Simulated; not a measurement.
# NH (triplet): geometry at several levels

Aim: geometry at several levels, for NH (triplet), with the cost of each level. Spin multiplicity 3.

Program: an electronic-structure code. Level of theory: the levels named in each step. These are calculated values, not measurements.

### 1 The starting structure

Bond lengths: N1–H2 1.023 Å.

Coordinates:

```xyz
2

N     0.0000    0.0000    0.0000
H     0.0000    0.0000    1.0229
```

### 2 A rough first relaxation, PBE-D4/def2-SVP

File input.yaml:

```yaml
crystal:
  periodic: [false, false, false]
  atoms:
    - { symbol: "N", position_ang: [0.0, 0.0, 0.0] }
    - { symbol: H, position_ang: [0.0, 0.0, 1.02288] }
magnetization:
  spin_polarized: true
  initial_magnetization: 2
basis:
  gaussian: { orbitals: def2-SVP }
hamiltonian:
  xc: pbe
  dispersion: d4
relax:
  f_tol: 0.03
  max_steps: 200
```

Launch:

```
$ dft run input.yaml --threads 2 --pin off --max-ram 5120MiB --backend cpu --events-out ev --progress --plain --runs-dir out
```

After this run come: Relaxation, PBE0-D4/def2-TZVPP; Relaxation, CCSD(T)/cc-pV(T+d)Z; Relaxation, CCSD(T)/cc-pwCVTZ, all electrons; Relaxation, CCSD(T)/cc-pwCVQZ, all electrons.

Q: Predict the outcome of this session. Wanted: N1–H2 at CCSD(T)/cc-pwCVQZ, all electrons.

The runs gave:

| quantity | value |
| --- | --- |
| N1–H2 at CCSD(T)/cc-pwCVQZ, all electrons | 1.036 Å |

The N–H distance spreads over 0.003 Å, from CCSD(T)/cc-pwCVQZ, all electrons (shortest) to CCSD(T)/cc-pV(T+d)Z. The geometry at CCSD(T)/cc-pwCVQZ, all electrons gives a rotational constant B of 16.706 cm⁻¹ for the commonest isotopes; measured is 16.6993 cm⁻¹ (a printed reference work, textbook), a miss of +0.0 %. The misses by level: PBE0-D4/def2-TZVPP -0.4 % (5 s); CCSD(T)/cc-pV(T+d)Z -0.6 % (17 s); CCSD(T)/cc-pwCVTZ, all electrons -0.2 % (42 s); CCSD(T)/cc-pwCVQZ, all electrons +0.0 % (7.7 min). Measured dipole moment of HN: 1.39 D (Liu, Meijer, Perez-Rios, Phys. Chem. Chem. Phys. 22 (2020) 24191). This calculation gives 1.55 D (+11.8 %). That is CCSD(T)/cc-pwCVQZ, all electrons.

**Sources of the measured values.**

Q: What is the bond length?
A: The isotope-independent Born–Oppenheimer equilibrium distance is 103.606721 ± 0.000013 pm, derived from a Dunham analysis of rotational and ro-vibrational data for NH, ¹⁵NH, ND and ¹⁵ND [1].

Q: What are the rotational constants of ¹⁵ND?
A: Millimetre and submillimetre-wave spectroscopy of a discharge in ¹⁵N₂, D₂ and argon, in a cell cooled by liquid nitrogen, gives B₀ = 261083.4809 ± 0.0096 MHz and B₁ = 253597.797 ± 0.024 MHz, with 1σ statistical errors [1]. Zero-point motion places B₀ about 1.4 % below the equilibrium constant, as half the step from B₀ to B₁ shows.

Q: How large is the spin-spin splitting?
A: For ¹⁵ND in v = 0, the same spectra give the electron spin-spin parameter λ₀ = 27544.852 ± 0.022 MHz [1]; the zero-field splitting D is 2λ.

Q: What are the hyperfine constants?
A: In v = 0 of ¹⁵ND, the Fermi contact constants b_F are −26.519 ± 0.020 MHz for ¹⁵N and −10.062 ± 0.021 MHz for D, and the dipolar constants c are 95.154 ± 0.056 MHz and 14.236 ± 0.078 MHz [1]. The deuterium quadrupole coupling eQq is 0.271 ± 0.093 MHz [1], so its 1σ error is about a third of the value.

Q: Where does NH emit?
A: A peak at 336.0 nm in the optical emission of an Ar/H₂/N₂ hollow cathode discharge is attributed, with reference to earlier work, to the A ³Π–X ³Σ⁻ band [2]. It is the position of an emission band, not a vertical excitation energy.

Sources

[1] "The rotational spectrum of $^{15}$ND. Isotopic-independent Dunham-type analysis of the imidogen radical" (2018, arXiv:1811.02370)
[2] "Generation of Ammonia in a Pulsed Hollow Cathode Discharge Operated in an Ar/H2/N2 Gas Mixture Detected by Fourier Transform Infrared" (2024, doi:10.1021/acssuschemeng.4c08054)

From a printed reference work, textbook, for the gas of HN: rotational constant 16.6993 cm⁻¹.

From Liu, Meijer, Perez-Rios, Phys. Chem. Chem. Phys. 22 (2020) 24191, for the gas of HN: dipole moment 1.39 D.

Run times: 3 of the runs behind this (inputs of 2 atoms) took 11 s to 4.1 min of wall time each, on 2 threads of Intel Xeon at 2.5 GHz (Skylake/Cascade Lake). For example: CCSD(T)/cc-pV(T+d)Z relaxation, 11 s. The hosts were shared with other jobs. The program was a development build.
